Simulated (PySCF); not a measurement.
# C₃H₂O: excited-state relaxation

What do calculations give for the excited-state relaxation of C₃H₂O (`C#CC=O`)?

Computed with PySCF 2.14.0 and routines of our own; the level stands in each step. Atoms count from 0.

**What is known from experiment.**

Propynal (HC≡C–CHO), free molecule: measured structure, rotational constants and dipole moment

Rotational spectroscopy gives the most precise data. A least-squares fit to Fourier-transform microwave and millimetre-wave lines of the main isotopologue in the gas phase, new lines being combined with literature ones, yields A = 68035.25798 ± 0.00032 MHz, B = 4826.223741 ± 0.000022 MHz and C = 4499.591856 ± 0.000023 MHz (S reduction, Iʳ representation) [2]. An earlier fit tabulated beside it differs by about 1 kHz in A and 0.1 kHz in B and C [2]. The constants belong to the ground vibrational state, and zero-point motion changes them by far more than these uncertainties, so constants computed from an equilibrium geometry need a vibrational correction before comparison.

Electron diffraction on the gas, analysed together with microwave data, gives the individual bond lengths and angles. A reference work lists these thermal-average (r_g) distances from a 1972 study: C≡C 1.211 ± 0.006 Å, C=O 1.214 ± 0.005 Å, C–C 1.4527 ± 0.0023 Å, acetylenic C–H 1.085 ± 0.007 Å and aldehyde C–H 1.130 ± 0.006 Å [1]. The C≡C and C=O lengths differ by less than their uncertainties, whereas the aldehyde C–H bond is clearly longer than the acetylenic one.

The angles from the same study refer to the zero-point average structure: C–C=O is 124.2 ± 0.2°, O=C–H 122.1 ± 0.8° and C≡C–C 178.6 ± 0.3° [1]. The chain is thus slightly bent, with the triple bond anti to C=O [1]. Because distances and angles are averaged differently, they do not form a single consistent geometry.

For the total electric dipole moment, a reference work gives 2.47 D [3], slightly above the usual value of about 2.4 D.

Sources

[1] a printed reference work, on gas-phase structures of small organic molecules
[2] "High Spectral Resolution Observations of Propynal (HCCCHO) towards TMC-1 from the GOTHAM Large Program on the Green Bank Telescope" (2024, arXiv:2409.16435)
[3] a printed reference work, on electric dipole moments of carbon-containing molecules

The runs below aren't set against these values.

## (1) The system as given

6 atoms, charge 0, multiplicity 1; geometry from: GFN2-xTB.

## (2) Geometry optimisation at BHandHLYP/def2-TZVP

Job settings and geometry (Å):

```
{"job": {"xc": "BHandHLYP", "basis": "def2-TZVP", "grid": 1, "kind": "geom"}, "charge": 0, "multiplicity": 1}
C      1.448436    -0.097381     0.473883
C      0.308594    -0.027579     0.099541
C     -1.048884     0.054215    -0.344615
O     -1.850299    -0.838863    -0.309865
H      2.446659    -0.148110     0.799085
H     -1.301383     1.059709    -0.739602
```

The run is started by

```sh
$ OMP_NUM_THREADS=1 python excited_run.py task.json out
```

The driver reads the jobs from task.json and runs them one after another.

What it wrote:

```text
step   0  E = -190.61371045  max force = 0.030623
step   1  E = -190.61094522  max force = 0.015839
step   2  E = -190.61225158  max force = 0.013370
step   3  E = -190.61422020  max force = 0.024303
step   4  E = -190.61477311  max force = 0.001752
step   5  E = -190.61476501  max force = 0.003321
step   6  E = -190.61480167  max force = 0.001099
step   7  E = -190.61480596  max force = 0.000126
optimisation converged
```

Wall time 19 s (1 thread of Arm Neoverse V1, shared host); peak memory 0.46 GiB.

Step by step: (the energy doesn't fall at every step)

```tsv
step	energy from step 0 (eV)	largest force component (eV/Å)
0	0.0000	1.5747
1	0.0752	0.8145
2	0.0397	0.6875
3	-0.0139	1.2497
4	-0.0289	0.0901
5	-0.0287	0.1708
6	-0.0297	0.0565
7	-0.0298	0.0065
```

Close pairs (by a distance rule), those that changed most:

```tsv
bond	before (Å)	after (Å)	change (Å)
C2–H5	1.109	1.094	-0.015
C1–C2	1.431	1.444	+0.013
C0–C1	1.202	1.189	-0.012
C2–O3	1.200	1.191	-0.010
C0–H4	1.051	1.057	+0.006
```

The end geometry stands in the next job.

```tsv
at the end point	value
point group (found at 0.08 Å tolerance)	Cs
rotational constants (GHz, main isotopes)	70.429, 4.907, 4.588
dipole moment (D)	3.00
```

## (3) Excited-state relaxation: TDDFT BHandHLYP/def2-TZVP

Job settings and geometry (Å):

```
{"job": {"kind": "xopt", "state": "S1", "method": "TDDFT", "freq": true, "xc": "BHandHLYP", "basis": "def2-TZVP", "grid": 1}, "charge": 0, "multiplicity": 1}
C      1.461067     0.213439     0.379201
C      0.324380     0.016663     0.089890
C     -1.060154    -0.157403    -0.281401
O     -1.661232    -1.176008    -0.142336
H      2.472254     0.372688     0.641732
H     -1.531493     0.732879    -0.708654
```

Method: TDDFT BHandHLYP/def2-TZVP excited-state geometry optimisation, gas phase.

What it wrote:

```text
final grid: 25664 points
cycle   1  E = -190.4931344269  dE =  7.635e-01  |g| = 7.640e-01  |ddm| = 2.347e+00
cycle   2  E = -190.3408539582  dE =  1.523e-01  |g| = 1.221e+00  |ddm| = 3.076e+00
cycle   3  E = -190.6132941499  dE = -2.724e-01  |g| = 7.168e-02  |ddm| = 2.504e+00
cycle   4  E = -190.6143495809  dE = -1.055e-03  |g| = 4.318e-02  |ddm| = 1.011e-01
cycle   5  E = -190.6147667749  dE = -4.172e-04  |g| = 1.207e-02  |ddm| = 4.681e-02
cycle   6  E = -190.6147956085  dE = -2.883e-05  |g| = 5.848e-03  |ddm| = 2.701e-02
cycle   7  E = -190.6148052587  dE = -9.650e-06  |g| = 1.369e-03  |ddm| = 6.805e-03
cycle   8  E = -190.6148059130  dE = -6.543e-07  |g| = 3.616e-04  |ddm| = 5.533e-03
cycle   9  E = -190.6148059572  dE = -4.420e-08  |g| = 9.273e-05  |ddm| = 5.774e-04
cycle  10  E = -190.6148059627  dE = -5.501e-09  |g| = 2.333e-05  |ddm| = 2.585e-04
cycle  11  E = -190.6148059634  dE = -6.909e-10  |g| = 7.388e-06  |ddm| = 7.293e-05
converged SCF energy = -190.6148059634

vertical S1 at the ground-state geometry: 4.1584 eV
step    E(state)/Eh    max force   excitation/eV  root
  0    -190.45414910   0.154164     4.3245      1
  1    -190.47062149   0.015663     3.5271      1
  2    -190.47391095   0.011218     3.4527      1
  3    -190.47507405   0.004994     3.4301      1
  4    -190.47522061   0.002621     3.3990      1
  5    -190.47526768   0.001379     3.3996      1
  6    -190.47531583   0.000875     3.3994      1
  7    -190.47532404   0.000501     3.3988      1
  8    -190.47532458   0.000208     3.3994      1
optimisation converged
vertical emission 3.3994 eV, adiabatic 3.7955 eV, Stokes shift 0.7590 eV, reorganisation 0.3629 (excited) and 0.3961 eV (ground)
zero-point change -0.0912 eV, 0-0 energy 3.7042 eV
frequencies of the excited state (cm-1): 168 401 501 506 525 785 1035 1234 1517 2187 3187 3557
```

Run time: 4.4 min. Hardware: 1 thread of Arm Neoverse V1, shared host; peak memory 0.55 GiB.

Key values:

```tsv
quantity	value
vertical absorption, S1	4.16 eV
adiabatic energy, S1	3.80 eV
vertical emission, S1	3.40 eV
Stokes shift, S1	0.76 eV
geometry moved (RMSD), S1	0.089 Å
```

Bonds of the start that changed most:

```tsv
bond	start (Å)	end (Å)
C2–O3	1.191	1.286
C1–C2	1.444	1.384
C2–H5	1.094	1.081
C0–C1	1.189	1.200
C0–H4	1.057	1.055
```

Orbitals, density, ELF and potential are computed afterwards from the orbital file.

Frontier orbitals at BHandHLYP/def2-TZVP, with the share of their density that lies nearest to each atom:

```tsv
orbital	energy (eV)	lies on
HOMO	-9.91	O3 69 %; C0, C1 about 11 % each
LUMO	-0.91	C2 30 %; O3 27 %; C0 21 %
```

ELF in a plane through or near 6 of the atoms.

Values, 10 rows by 14 columns:
```
0.00 0.00 0.00 0.00 0.00 0.00 0.00 0.00 0.00 0.00 0.00 0.00 0.00 0.00
0.00 0.00 0.00 0.00 0.00 0.00 0.00 0.00 0.03 0.04 0.00 0.00 0.00 0.00
0.00 0.00 0.00 0.00 0.03 0.13 0.03 0.03 0.70 0.76 0.36 0.03 0.00 0.00
0.00 0.00 0.01 0.24 0.36 0.60 0.51 0.03 0.79 0.34 0.85 0.31 0.00 0.00
0.00 0.00 0.69 0.98 0.88 0.69 0.74 0.57 0.58 0.75 0.79 0.31 0.00 0.00
0.00 0.00 0.86 1.00 0.93 0.38 0.24 0.87 0.59 0.53 0.04 0.01 0.00 0.00
0.00 0.00 0.08 0.56 0.55 0.74 0.71 0.31 0.79 1.00 0.80 0.01 0.00 0.00
0.00 0.00 0.00 0.01 0.13 0.38 0.29 0.02 0.52 0.99 0.74 0.00 0.00 0.00
0.00 0.00 0.00 0.00 0.00 0.01 0.01 0.00 0.01 0.12 0.01 0.00 0.00 0.00
0.00 0.00 0.00 0.00 0.00 0.00 0.00 0.00 0.00 0.00 0.00 0.00 0.00 0.00
```
The map spans 10.4 Å across and 7.3 Å up, centred on the molecule. Atoms in the plane (x, y in Å): C0 (-1.5, 0.0), C1 (-0.3, 0.0), C2 (1.1, -0.1), O3 (1.7, 1.0), H4 (-2.6, 0.0), H5 (1.7, -1.0).

On the surface of density 0.002 e/bohr³ the electrostatic potential runs, from the 1st to the 99th percentile, from -1.70 V near O3 to 2.26 V near H4.

## (4) Excited-state relaxation: UKS BHandHLYP/def2-TZVP

Job settings and geometry (Å):

```
{"job": {"kind": "xopt", "state": "T1", "method": "UKS", "freq": true, "xc": "BHandHLYP", "basis": "def2-TZVP", "grid": 1}, "charge": 0, "multiplicity": 1}
C      1.461067     0.213439     0.379201
C      0.324380     0.016663     0.089890
C     -1.060154    -0.157403    -0.281401
O     -1.661232    -1.176008    -0.142336
H      2.472254     0.372688     0.641732
H     -1.531493     0.732879    -0.708654
```

Level: UKS BHandHLYP/def2-TZVP excited-state geometry optimisation, gas phase.

What it wrote:

```text
final grid: 25664 points
cycle   1  E = -190.4931344269  dE =  7.635e-01  |g| = 7.640e-01  |ddm| = 2.347e+00
cycle   2  E = -190.3408539582  dE =  1.523e-01  |g| = 1.221e+00  |ddm| = 3.076e+00
cycle   3  E = -190.6132941499  dE = -2.724e-01  |g| = 7.168e-02  |ddm| = 2.504e+00
cycle   4  E = -190.6143495809  dE = -1.055e-03  |g| = 4.318e-02  |ddm| = 1.011e-01
cycle   5  E = -190.6147667749  dE = -4.172e-04  |g| = 1.207e-02  |ddm| = 4.681e-02
cycle   6  E = -190.6147956085  dE = -2.883e-05  |g| = 5.848e-03  |ddm| = 2.701e-02
cycle   7  E = -190.6148052587  dE = -9.650e-06  |g| = 1.369e-03  |ddm| = 6.805e-03
cycle   8  E = -190.6148059130  dE = -6.543e-07  |g| = 3.616e-04  |ddm| = 5.533e-03
cycle   9  E = -190.6148059572  dE = -4.420e-08  |g| = 9.273e-05  |ddm| = 5.774e-04
cycle  10  E = -190.6148059627  dE = -5.501e-09  |g| = 2.333e-05  |ddm| = 2.585e-04
cycle  11  E = -190.6148059634  dE = -6.909e-10  |g| = 7.388e-06  |ddm| = 7.293e-05
converged SCF energy = -190.6148059634

vertical T1 at the ground-state geometry: 3.1545 eV
step    E(state)/Eh    max force   <S^2>
  0    -190.48919874   0.189871    2.0243
  1    -190.51644981   0.026080    2.0386
  2    -190.51949852   0.017119    2.0377
  3    -190.52052792   0.007915    2.0375
  4    -190.52062896   0.003726    2.0380
  5    -190.52080864   0.001167    2.0377
  6    -190.52082247   0.001002    2.0376
  7    -190.52085368   0.000431    2.0375
  8    -190.52085589   0.000381    2.0375
optimisation converged
vertical emission 1.8808 eV, adiabatic 2.5565 eV, Stokes shift 1.2737 eV, reorganisation 0.5980 (excited) and 0.6757 eV (ground)
zero-point change -0.1017 eV, 0-0 energy 2.4548 eV
frequencies of the excited state (cm-1): 219 404 438 474 563 773 1021 1196 1433 2112 3250 3552
```

Wall time 2.7 min (1 thread of Arm Neoverse V1, shared host); peak memory 0.55 GiB.

From this job:

```tsv
quantity	value
vertical gap at the ground-state geometry, T1	3.15 eV
adiabatic energy, T1	2.56 eV
vertical gap at the relaxed geometry, T1	1.88 eV
difference of the two gaps, T1	1.27 eV
geometry moved (RMSD), T1	0.074 Å
```

Bonds of the start that changed most:

```tsv
bond	start (Å)	end (Å)
C2–O3	1.191	1.324
C1–C2	1.444	1.369
C2–H5	1.094	1.077
C0–C1	1.189	1.204
C0–H4	1.057	1.055
```

## (5) Outcome

| quantity | value |
| --- | --- |
| point group | Cs |
| rotational constants (main isotopes) | 70.43, 4.91, 4.59 GHz |
| vertical absorption, S1 (step 3, TDDFT BHandHLYP/def2-TZVP) | 4.16 eV |
| adiabatic energy, S1 (step 3, TDDFT BHandHLYP/def2-TZVP) | 3.80 eV |
| vertical emission, S1 (step 3, TDDFT BHandHLYP/def2-TZVP) | 3.40 eV |
| Stokes shift, S1 (step 3, TDDFT BHandHLYP/def2-TZVP) | 0.76 eV |
| surface potential, 1st and 99th percentile | -1.70 V and 2.26 V |
| vertical gap at the ground-state geometry, T1 (step 4, UKS BHandHLYP/def2-TZVP) | 3.15 eV |
| adiabatic energy, T1 (step 4, UKS BHandHLYP/def2-TZVP) | 2.56 eV |
| vertical gap at the relaxed geometry, T1 (step 4, UKS BHandHLYP/def2-TZVP) | 1.88 eV |
| difference of the two gaps, T1 (step 4, UKS BHandHLYP/def2-TZVP) | 1.27 eV |

What this shows: The optimisation took 7 steps and gained 0.030 eV; among the close pairs (by a distance rule), C2–H5 changed most, from 1.109 to 1.094 Å. In step 3 (excited-state relaxation), among the bonds C2–O3 changes most, from 1.191 to 1.286 Å. At BHandHLYP/def2-TZVP, counted by nearest atom on the grid, the HOMO lies on O3 69 %; C0, C1 about 11 % each, the LUMO on C2 30 %; O3 27 %. In step 4 (excited-state relaxation), among the bonds C2–O3 changes most, from 1.191 to 1.324 Å. ΔSCF (UKS) and response values aren't on one footing and may follow different states, so their differences aren't method errors alone, and singlets and triplets from the two don't rank.
